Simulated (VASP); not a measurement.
# InP (F-43m) in VASP: single point with LDA

Aim: the single point of InP with LDA.

Program: VASP 6.6.1. These are calculated values, not measurements. Logs are shortened: lines on timing, memory, paths and dates and some standing lists are left out, and cuts for length are marked.

**What was measured.**

From a printed reference work, data compilation, for a bulk crystal of InP at 1.6 K: band gap 1.4236 eV (direct).

The runs below are set against these values where they give the same quantity.

### 1 Starting point

The structure is cubic, space group F-43m (No. 216). Conventional cell: a = 5.869 Å, b = 5.869 Å, c = 5.869 Å, α = 90.00°, β = 90.00°, γ = 90.00°. Around In (site symmetry -43m) lie 4 P at 2.54 Å. P (site symmetry -43m) is surrounded by 4 In at 2.54 Å.

### 2 Single point, LDA

Contents of INCAR:

```
SYSTEM = InP
  PREC = Accurate
  ENCUT = 520
  EDIFF = 1E-6
  ISMEAR = 0
  SIGMA = 0.01
  LREAL = .False.
  LASPH = .True.
  NELM = 80
  ALGO = Normal
  ISIF = 2
  LWAVE = .False.
  LCHARG = .False.
  GGA = CA
  NBANDS = 16
  LUSENCCL = .False.
```

Contents of KPOINTS:

```
regular mesh
0
Gamma
  8 8 8
  0 0 0
```

Contents of POSCAR:

```
InP
1.0
    0.0000000000      2.9343500000      2.9343500000
    2.9343500000      0.0000000000      2.9343500000
    2.9343500000      2.9343500000      0.0000000000
In P
1 1
Direct
    0.0000000000      0.0000000000      0.0000000000
    0.2500000000      0.2500000000      0.2500000000
```

Potentials or basis: VASP PAW LDA potentials, release 64 (In_d, P).

Launch:

```
> cat potpaw_LDA.64/In_d/POTCAR potpaw_LDA.64/P/POTCAR > POTCAR
> mpirun -np 1 vasp_std > vasp.out
```

OUTCAR:

```text
SYSTEM = InP
   PREC = Accurate
   ENCUT = 520
   EDIFF = 1E-6
   ISMEAR = 0
   LREAL = .False.
   LASPH = .True.
   NELM = 80
   ISIF = 2
   GGA = CA

 ion  position               nearest neighbor table
   1  0.000  0.000  0.000-   2 2.54   2 2.54   2 2.54   2 2.54
   2  0.250  0.250  0.250-   1 2.54   1 2.54   1 2.54   1 2.54

  LATTYP: Found a face centered cubic cell.
 ALAT       =     5.8687000000

  Lattice vectors:

 A1 = (   0.0000000000,   2.9343500000,   2.9343500000)
 A2 = (   2.9343500000,   0.0000000000,   2.9343500000)
 A3 = (   2.9343500000,   2.9343500000,   0.0000000000)

Analysis of symmetry for initial positions (statically):
=====================================================================
 Subroutine PRICEL returns:
 Original cell was already a primitive cell.

 Routine SETGRP: Setting up the symmetry group for a
 face centered cubic supercell.

 Subroutine GETGRP returns: Found 24 space group operations
 (whereof 24 operations were pure point group operations)
 out of a pool of 48 trial point group operations.

The static configuration has the point symmetry T_d .

Analysis of symmetry for dynamics (positions and initial velocities):
=====================================================================
 Subroutine PRICEL returns:
 Original cell was already a primitive cell.

 Routine SETGRP: Setting up the symmetry group for a
 face centered cubic supercell.

 Subroutine GETGRP returns: Found 24 space group operations
 (whereof 24 operations were pure point group operations)
 out of a pool of 48 trial point group operations.

The dynamic configuration has the point symmetry T_d .

 Subroutine INISYM returns: Found 24 space group operations
 (whereof 24 operations are pure point group operations),
 and found     1 'primitive' translations

----------------------------------------------------------------------------------------

                                     Primitive cell

  volume of cell :      50.5319

  direct lattice vectors                    reciprocal lattice vectors
     0.000000000  2.934350000  2.934350000    -0.170395488  0.170395488  0.170395488
     2.934350000  0.000000000  2.934350000     0.170395488 -0.170395488  0.170395488
     2.934350000  2.934350000  0.000000000     0.170395488  0.170395488 -0.170395488

  length of vectors
     4.149797567  4.149797567  4.149797567     0.295133642  0.295133642  0.295133642

  position of ions in fractional coordinates (direct lattice)
     0.000000000  0.000000000  0.000000000
     0.250000000  0.250000000  0.250000000

  ion indices of the primitive-cell ions
   primitive index   ion index
                 1           1
                 2           2

----------------------------------------------------------------------------------------

 KPOINTS: regular mesh

Automatic generation of k-mesh.
 Grid dimensions read from file:
 generate k-points for:    8    8    8

 Generating k-lattice:

  Cartesian coordinates                     Fractional coordinates (reciprocal lattice)
    -0.021299436  0.021299436  0.021299436     0.125000000  0.000000000  0.000000000
     0.021299436 -0.021299436  0.021299436     0.000000000  0.125000000  0.000000000
     0.021299436  0.021299436 -0.021299436     0.000000000  0.000000000  0.125000000

  Length of vectors
     0.036891705  0.036891705  0.036891705

  Shift w.r.t. Gamma in fractional coordinates (k-lattice)
     0.000000000  0.000000000  0.000000000

 Subroutine IBZKPT returns following result:
 ===========================================

 Found     29 irreducible k-points:

 Following reciprocal coordinates:
            Coordinates               Weight
  0.000000  0.000000  0.000000      1.000000
  0.125000  0.000000  0.000000      8.000000
  0.250000  0.000000  0.000000      8.000000
  0.375000  0.000000  0.000000      8.000000
  0.500000  0.000000  0.000000      4.000000
  0.125000  0.125000  0.000000      6.000000
[... 16 lines left out ...]
  0.500000  0.250000  0.125000     48.000000
 -0.375000  0.250000  0.125000     24.000000
 [... further k-points ...]
   k-points           NKPTS =     29   k-points in BZ     NKDIM =     29   number of bands    NBANDS=     16
   number of dos      NEDOS =    301   number of ions     NIONS =      2
   total plane-waves  NPLWV =  32768
   dimension x,y,z NGX =    32 NGY =   32 NGZ =   32
   dimension x,y,z NGXF=    64 NGYF=   64 NGZF=   64
   ions per type =               1   1
   NGX,Y,Z   is equivalent  to a cutoff of  12.82, 12.82, 12.82 a.u.
   NGXF,Y,Z  is equivalent  to a cutoff of  25.64, 25.64, 25.64 a.u.
 SYSTEM =  InP
   PREC   = accura    normal or accurate (medium, high low for compatibility)
   ISTART =      0    job   : 0-new  1-cont  2-samecut
   ICHARG =      2    charge: 1-file 2-atom 10-const
   ISPIN  =      1    spin polarized calculation?
   LNONCOLLINEAR =      F non collinear calculations
   LSORBIT =      F    spin-orbit coupling
   LASPH  =      T    aspherical Exc in radial PAW
   ENCUT  =  520.0 eV  38.22 Ry    6.18 a.u.   7.72  7.72  7.72*2*pi/ulx,y,z
   NELM   =     80;   NELMIN=  2; NELMDL= -5     # of ELM steps
   EDIFF  = 0.1E-05   stopping-criterion for ELM
   LREAL  =      F    real-space projection
   EDIFFG = 0.1E-04   stopping-criterion for IOM
   NSW    =      0    number of steps for IOM
   IBRION =     -1    ionic relax: 0-MD 1-quasi-New 2-CG
   NFREE  =      0    steps in history (QN), initial steepest desc. (CG)
   ISIF   =      2    stress and relaxation
   ISYM   =      2    0-nonsym 1-usesym 2-fastsym
   POTIM  = 0.5000    time-step for ionic-motion
   TEBEG  =    0.0;   TEEND  =   0.0 temperature during run
   PSTRESS=    0.0 pullay stress
   NELECT =      18.0000    total number of electrons
   NUPDOWN=      -1.0000    fix difference up-down
   EMIN   =  10.00;   EMAX   =-10.00  energy-range for DOS
   EFERMI =   0.00;   METHOD = LEGACY
   ISMEAR =     0;   SIGMA  =   0.01  broadening in eV -4-tet -1-fermi 0-gaus
   EFERMI_NEDOS =   21; number of points for ismear=-14 and -15
   IALGO  =     38    algorithm
   IMIX   =      4    mixing-type and parameters
     AMIX     =   0.40;   BMIX     =  1.00
     AMIX_MAG =   1.60;   BMIX_MAG =  1.00
  volume/ion in A,a.u.               =      25.27       170.50
  Fermi-wavevector in a.u.,A,eV,Ry     =   1.160496  2.193020 18.323668  1.346752
  Thomas-Fermi vector in A             =   2.297078
   LORBIT       =      0    0 simple, 1 ext, 2 COOP (PROOUT), +10 PAW based schemes
   GGA     = CA    functional components
   LHFCALC =     F    Hartree Fock is set to
   AEXX    =    0.0000 exact exchange contribution
   IVDW    =     0    specifies the selected vdW correction
   LEPSILON=     F    determine dielectric tensor
   LRPA    =     F    only Hartree local field effects (RPA)
 non-spin polarized calculation
 Gauss-broadening in eV      SIGMA  =   0.01
  energy-cutoff  :      520.00
  volume of cell :       50.53
 maximum number of plane-waves:      1380
   NGX = 15   NGY = 15   NGZ = 15

 number of electron      18.0000006 magnetization

 Free energy of the ion-electron system (eV)
  ---------------------------------------------------
  ext. energy  EPLUGINS =         0.00000000
  ---------------------------------------------------
  free energy    TOTEN  =        -9.66761033 eV

  energy without entropy =       -9.66761033  energy(sigma->0) =       -9.66761033

 E-fermi :   5.0860     XC(G=0):  -9.5938

 val. band max:        4.9657988416   @ k =   0.0000   0.0000   0.0000
 cond. band min:       5.4547307351   @ k =   0.0000   0.0000   0.0000
 fundamental gap:      0.4889318935
 Fermi energy:         5.0859554368

 k-point     1 :       0.0000    0.0000    0.0000
  band No.  band energies     occupation
      1      -9.2131      2.00000
      2      -9.2131      2.00000
      3      -9.2131      2.00000
      4      -9.0601      2.00000
      5      -9.0601      2.00000
      6      -6.5525      2.00000
[... 8 lines left out ...]
     15      14.4094      0.00000
     16      14.4094      0.00000

 k-point     2 :       0.1250    0.0000    0.0000
  band No.  band energies     occupation
      1      -9.2317      2.00000
      2      -9.2057      2.00000
      3      -9.2057      2.00000
      4      -9.0601      2.00000
      5      -9.0601      2.00000
      6      -6.3738      2.00000
[... 8 lines left out ...]
     15      13.7257      0.00000
     16      14.0294      0.00000

 k-point     3 :       0.2500    0.0000    0.0000
  band No.  band energies     occupation
      1      -9.2743      2.00000
      2      -9.1898      2.00000
      3      -9.1898      2.00000
      4      -9.0576      2.00000
      5      -9.0576      2.00000
      6      -5.8733      2.00000
[... 8 lines left out ...]
     15      13.4881      0.00000
     16      13.8497      0.00000

 k-point     4 :       0.3750    0.0000    0.0000
  band No.  band energies     occupation
      1      -9.3143      2.00000
      2      -9.1778      2.00000
      3      -9.1778      2.00000
      4      -9.0509      2.00000
      5      -9.0509      2.00000
      6      -5.1997      2.00000
[... 8 lines left out ...]
     15      14.4130      0.00000
     16      14.4130      0.00000
[... 324 lines left out ...]
 k-point    22 :       0.3750    0.2500    0.1250
  band No.  band energies     occupation
      1      -9.3117      2.00000
      2      -9.1706      2.00000
      3      -9.1641      2.00000
      4      -9.0757      2.00000
      5      -9.0450      2.00000
      6      -5.4568      2.00000
[... 8 lines left out ...]
     15      15.0812      0.00000
     16      16.4006      0.00000

 k-point    23 :       0.5000    0.2500    0.1250
  band No.  band energies     occupation
      1      -9.3349      2.00000
      2      -9.1655      2.00000
      3      -9.1495      2.00000
      4      -9.0719      2.00000
      5      -9.0447      2.00000
      6      -4.8382      2.00000
[... 8 lines left out ...]
     15      15.6397      0.00000
     16      16.2696      0.00000

 k-point    24 :      -0.3750    0.2500    0.1250
  band No.  band energies     occupation
      1      -9.3433      2.00000
      2      -9.1650      2.00000
      3      -9.1445      2.00000
      4      -9.0660      2.00000
      5      -9.0473      2.00000
      6      -4.4906      2.00000
[... 8 lines left out ...]
     15      15.5235      0.00000
     16      16.1868      0.00000

 [... further k-points ...]
[... 5 lines left out ...]
  --------------------------------------------------------------------------------------
  -------------------------------------------------------------------------------------
  Total       -0.4573152     -0.4573152     -0.4573152     -0.0000000      0.0000000     -0.0000000
  in kB      -14.4997502    -14.4997502    -14.4997502     -0.0000000      0.0000000     -0.0000000
  external PRESSURE =     -14.4997502 kB  Pullay stress =       0.0000000 kB

 VOLUME and BASIS-vectors are now :
 -----------------------------------------------------------------------------
  energy-cutoff  :      520.00
  volume of cell :       50.53
      direct lattice vectors                 reciprocal lattice vectors
     0.000000000  2.934350000  2.934350000    -0.170395488  0.170395488  0.170395488
     2.934350000  0.000000000  2.934350000     0.170395488 -0.170395488  0.170395488
     2.934350000  2.934350000  0.000000000     0.170395488  0.170395488 -0.170395488

 POSITION                                       TOTAL-FORCE (eV/Angst)
 -----------------------------------------------------------------------------------
      0.00000      0.00000      0.00000         0.000000      0.000000      0.000000
      1.46717      1.46717      1.46717        -0.000000     -0.000000     -0.000000
 -----------------------------------------------------------------------------------
    total drift:                               -0.000000     -0.000000     -0.000000

  FREE ENERGIE OF THE ION-ELECTRON SYSTEM (eV)
  ---------------------------------------------------
  free  energy   TOTEN  =        -9.6676103346 eV

  energy  without entropy=       -9.6676103346  energy(sigma->0) =       -9.66761033
```

Run time: 9.4 s. Hardware: 1 × NVIDIA H100 80GB with 1 thread of Intel Xeon Platinum 8481C at 2.70GHz (Sapphire Rapids), shared host; peak memory 1.2 GiB.

Results:

| Item | Value |
| --- | --- |
| Free energy | -9.6676 eV |
| Pressure | -1.4 GPa |
| Band gap on the k mesh | 0.49 eV, direct |

Levels at points of the mesh, in eV from the valence-band top:
| k point | band 7 | band 8 | band 9 | band 10 | band 11 | band 12 |
| --- | --- | --- | --- | --- | --- | --- |
| (0.00, 0.00, 0.00) | 0.00 | 0.00 | 0.00 | 0.49 | 3.96 | 3.96 |
| (0.50, 0.00, 0.00) | -5.81 | -0.98 | -0.98 | 1.32 | 4.70 | 4.70 |
| (0.50, 0.50, 0.00) | -5.84 | -2.35 | -2.35 | 1.60 | 2.13 | 8.97 |

Caveat: spin-orbit coupling is left out, which moves the levels of the heavy elements.

### 3 Against experiment

Step 2. Against the measured gap of InP, 1.4236 eV (direct; 1.6 K; a printed reference work, data compilation), the calculated 0.49 eV is off by -0.93 eV. Spin-orbit coupling on In is left out. The value is that of LDA, without temperature or zero-point motion. Semilocal functionals fall short of measured gaps as a rule.
